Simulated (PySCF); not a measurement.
# CH2Cl2 (dichloromethane) at 6 levels

We compute a comparison of 6 runs (PBE/STO-3G, SVWN5/STO-3G, BCCD(T)/STO-3G, CCSDT(Q)/STO-3G, NEVPT2(2,2)/STO-3G, QCISD(T)/STO-3G) of CH2Cl2 (dichloromethane). 

The results are computed with PySCF 2.14.0.

7 further runs of the same task are left out: 1 that didn't finish, 6 set aside as unsound or not needed.

**Experimental background.**

The compiled enthalpy of formation of gaseous CH₂Cl₂ from the elements at 298 K is −22.1 kcal/mol [1] or −95.40 kJ/mol [2], the former being about 3 kJ/mol less negative. The compiled value for 0 K is −88.5 kJ/mol [3], and should be compared with the other two only after thermal correction. Vaporisation of the pure liquid at 298.15 K takes 28.56 kJ/mol [2]. Atomization of the gas to C, 2 H and 2 Cl is put at 355 kcal/mol [15], a rounded figure that rests on an older heat of formation. A static atomization energy is larger than the measured enthalpy, because the molecule's zero-point energy of roughly 18 kcal/mol is only partly offset by thermal terms of a few kcal/mol.

Compiled electric dipole moments are 5.40 × 10⁻³⁰ C m [5], an older value, 5.34 × 10⁻³⁰ C m [6] and 1.60 D [7]; the last two agree on conversion. The compiled mean polarizability volume is 6.80 × 10⁻²⁴ cm³ [6]. The first ionisation energy is given as 11.32 eV [8], and gas-phase photoelectron spectroscopy places the Cl 2s level at 277.6 eV [12]. Resonant annihilation of positrons in the low-pressure gas gives a measured binding energy of 32 ± 4 meV for a positron attached to the neutral molecule [4].

For ³⁵Cl, the compiled quadrupole coupling components along the a, b and c inertial axes are −41.8, 2.6 and 39.2 MHz [13]. The b component is an old value, and later work gives a somewhat smaller one. These axes do not follow the C–Cl bonds, so a computed tensor has to be rotated into the inertial frame before comparison. An older coupling constant along the bond, from hyperfine structure in the microwave rotational spectrum of the gas, has a magnitude of 78.4 MHz [14]. This is exactly twice the c component, which suggests that it was derived from the same kind of data by assuming a field gradient symmetric about the bond, so it should not be taken as an independent check.

Compiled NMR parameters are a methylene ¹H shift of 5.3 ppm [11], a one-bond C–H coupling of 178.0 Hz [9] and a geminal H–H coupling of −7.5 Hz [10]. They most likely refer to the liquid or a solution rather than the gas, and so serve as general guides rather than fine tests of a calculation on the isolated molecule.

Sources

[1] a printed reference work, on standard thermodynamic properties of inorganic and organic compounds
[2] a printed reference work, on physical properties of chlorinated organic solvents
[3] a printed reference work, on enthalpies of formation of small atmospheric molecules
[4] "Effect of chlorination on positron binding to hydrocarbons: experiment and theory" (2021, arXiv:2104.05338)
[5] a printed reference work, on molecular polarisabilities and hyperpolarisabilities of small molecules
[6] a printed reference work, on molecular dipole moments, polarizabilities and electron affinities
[7] a printed reference work, on intermolecular forces, dipole moments and molecular polarizabilities
[8] a printed reference work, on gas-phase proton affinities and ionisation energies
[9] a printed reference work, on carbon-13 NMR shifts and coupling constants
[10] a printed reference work, on proton NMR spin systems and coupling constants
[11] a printed reference work, on proton NMR shifts, units and azeotrope tables
[12] a printed reference work, on core-electron binding energies of compounds by photoelectron spectroscopy
[13] a printed reference work, on nuclear quadrupole coupling constants in molecules
[14] a printed reference work, on nuclear quadrupole resonance coupling constants and chemical shifts
[15] a printed reference work, on atomization energies and formation heats of organic molecules

This is context; the session makes no direct comparison.

## Step 1: The system as given

The species is CH2Cl2 (5 atoms), meant as a singlet with charge 0. As SMILES, `ClCCl`. The coordinates come from a PBE0-D4/def2-TZVP relaxation.

Bond lengths: Cl1–C2 1.762 Å, C2–Cl3 1.762 Å, C2–H4 1.086 Å, C2–H5 1.086 Å. Angles: Cl1–C2–Cl3 112.9°, Cl1–C2–H4 108.1°, Cl1–C2–H5 108.1°, Cl3–C2–H4 108.1°, Cl3–C2–H5 108.1°, H4–C2–H5 111.4°.

## Step 2: A single-point energy at PBE/STO-3G (run 1)

run.py reads:

```python
# ClCCl
from pyscf import gto, dft

mol = gto.M(
    atom='''
Cl       1.630750      -0.338670       0.265360
C       -0.101090      -0.082670       0.062890
Cl      -0.474220       1.284450      -0.984760
H       -0.525010      -0.976700      -0.384090
H       -0.530410       0.113600       1.040610
''',
    verbose=3,
    charge=0,
    basis='sto-3g',
    max_memory=1860,
)

mf = dft.RKS(mol, xc='pbe')
mf.conv_tol = 1e-10
mf.grids.level = 5
mf.kernel()
if not mf.converged:
    mf = mf.newton().run(mf.mo_coeff, mf.mo_occ)

e_tot = mf.e_tot
print('Final energy', e_tot)
```

On the command line:

```bash
$ OMP_NUM_THREADS=1 python run.py
```

The log of the run:

```text
converged SCF energy = -948.737207977565
Final energy -948.737207977565
```

Wall time 2.9 s (1 thread of Arm Neoverse V2, shared host); peak memory 0.22 GiB.

## Step 3: A single-point energy at SVWN5/STO-3G (run 2)

job.py reads:

```python
from pyscf import gto, dft

mol = gto.M(
    atom='''
Cl       1.630750      -0.338670       0.265360
C       -0.101090      -0.082670       0.062890
Cl      -0.474220       1.284450      -0.984760
H       -0.525010      -0.976700      -0.384090
H       -0.530410       0.113600       1.040610
''',
    charge=0,
    max_memory=1860,
    verbose=3,
    spin=0,
    basis='sto-3g',
)

ks = dft.RKS(mol, xc='svwn')
ks.grids.level = 5
ks.conv_tol = 1e-10
ks.kernel()
if not ks.converged:
    ks = ks.newton().run(ks.mo_coeff, ks.mo_occ)

e_final = ks.e_tot
print(f'total energy: {e_final:.8f} hartree')
```

On the command line:

```bash
$ OMP_NUM_THREADS=1 python job.py
```

The log of the run:

```text
converged SCF energy = -945.771427425771
total energy: -945.77142743 hartree
```

Wall time 1.8 s (1 thread of Arm Neoverse V2, shared host); peak memory 0.15 GiB.

Run 3 isn't shown in full; the table further down has it.

## Step 4: A single-point energy at CCSDT(Q)/STO-3G (run 4)

calc.py reads:

```python
from pyscf import gto, scf, cc

molecule = gto.M(
    atom='''
Cl       1.630750      -0.338670       0.265360
C       -0.101090      -0.082670       0.062890
Cl      -0.474220       1.284450      -0.984760
H       -0.525010      -0.976700      -0.384090
H       -0.530410       0.113600       1.040610
''',
    verbose=4,
    basis='sto-3g',
    max_memory=1860,
)

hf = scf.RHF(molecule)
hf.conv_tol = 1e-10
hf.kernel()
if not hf.converged:
    hf = hf.newton().run(hf.mo_coeff, hf.mo_occ)

mycc = cc.CCSDT(hf, frozen=11)
mycc.kernel()
e_bracket, e_q = mycc.ccsdt_q()
etot = mycc.e_tot + e_q
print(f'total energy: {etot:.8f} hartree')
```

On the command line:

```bash
$ OMP_NUM_THREADS=1 python calc.py
```

The log of the run:

```text
PySCF version 2.14.0

[... 57 lines left out ...]
converged SCF energy = -947.710858243099
[... 16 lines left out ...]
WARN: A large `blksize` is being used, which may cause large memory consumption
[... 12 lines left out ...]
Init t2, MP2 energy = -947.782728692507  E_corr(MP2) -0.071870449409
[... 12 lines left out ...]
RCCSDT converged
[... 5 lines left out ...]
total energy: -947.80491661 hartree
```

Run time: 2.6 s. Hardware: 1 thread of Arm Neoverse V2, shared host; peak memory 0.1 GiB.

Run 5 isn't shown in full; the table further down has it.

## Step 5: The energy at QCISD(T)/STO-3G (run 6)

input.py reads:

```python
from pyscf import gto, scf, cc

mol = gto.M(
    atom='''
Cl     1.630750    -0.338670     0.265360
C     -0.101090    -0.082670     0.062890
Cl    -0.474220     1.284450    -0.984760
H     -0.525010    -0.976700    -0.384090
H     -0.530410     0.113600     1.040610
''',
    verbose=3,
    max_memory=1860,
    charge=0,
    basis='sto-3g',
)

calc0 = scf.RHF(mol)
calc0.conv_tol = 1e-10
calc0.kernel()
if not calc0.converged:
    calc0 = calc0.newton().run(calc0.mo_coeff, calc0.mo_occ)

mycc = cc.QCISD(calc0, frozen=11)
mycc.kernel()
e_t = mycc.qcisd_t()
energy = mycc.e_tot + e_t
print('E = %.10f Eh' % energy)
```

On the command line:

```bash
$ OMP_NUM_THREADS=1 python input.py
```

The log of the run:

```text
converged SCF energy = -947.710858243099
E(QCISD) = -947.8039233567542  E_corr = -0.09306511365529881
QCISD(T) correction = -0.000773011933890423
E = -947.8046963687 Eh
```

It took 0.66 s on 1 thread of Arm Neoverse V2, shared host; peak memory 0.1 GiB.

## Step 6: All runs side by side

| run | level | integration grid | frozen core orbitals | energy (Eh) | dipole moment (D) of the reference | HOMO energy (eV) | LUMO energy (eV) | wall time |
| --- | --- | --- | --- | --- | --- | --- | --- | --- |
| 1 | PBE/STO-3G | 5 | – | -948.737208 | 1.93 | -5.58 | 1.84 | 2.9 s |
| 2 | SVWN5/STO-3G | 5 | – | -945.771427 | 2.00 | -5.49 | 1.83 | 1.8 s |
| 3 | BCCD(T)/STO-3G | – | 11 | -947.804603 | – | – | – | 0.97 s |
| 4 | CCSDT(Q)/STO-3G | – | 11 | -947.804917 | 2.18 | -10.87 | 8.60 | 2.6 s |
| 5 | NEVPT2(2,2)/STO-3G | – | – | -947.787005 | 2.18 | -10.87 | 8.60 | 0.97 s |
| 6 | QCISD(T)/STO-3G | – | 11 | -947.804696 | 2.18 | -10.87 | 8.60 | 0.66 s |

## Step 7: Summary of results

| quantity | value |
| --- | --- |
| run 6: total energy | -947.80470 Eh |
| run 6: dipole moment (Hartree–Fock density) | 2.18 D |
| run 6: HOMO energy (Hartree–Fock orbitals) | -10.87 eV |
| run 6: LUMO energy (Hartree–Fock orbitals) | 8.60 eV |
| run 6: HOMO–LUMO gap (Hartree–Fock orbitals) | 19.47 eV |
| run 6: correlation energy (11 core orbitals frozen) | -93.8 mEh |
| run 6: (T) correction | -0.77 mEh |
| run 6: T1 diagnostic | 0.006 |

Totals of different functionals can't be ranked against each other. In runs 1, 2, 3, 4, 5, 6 the basis is minimal, so the values are rough. All runs together took 9.9 s, the longest 2.9 s.
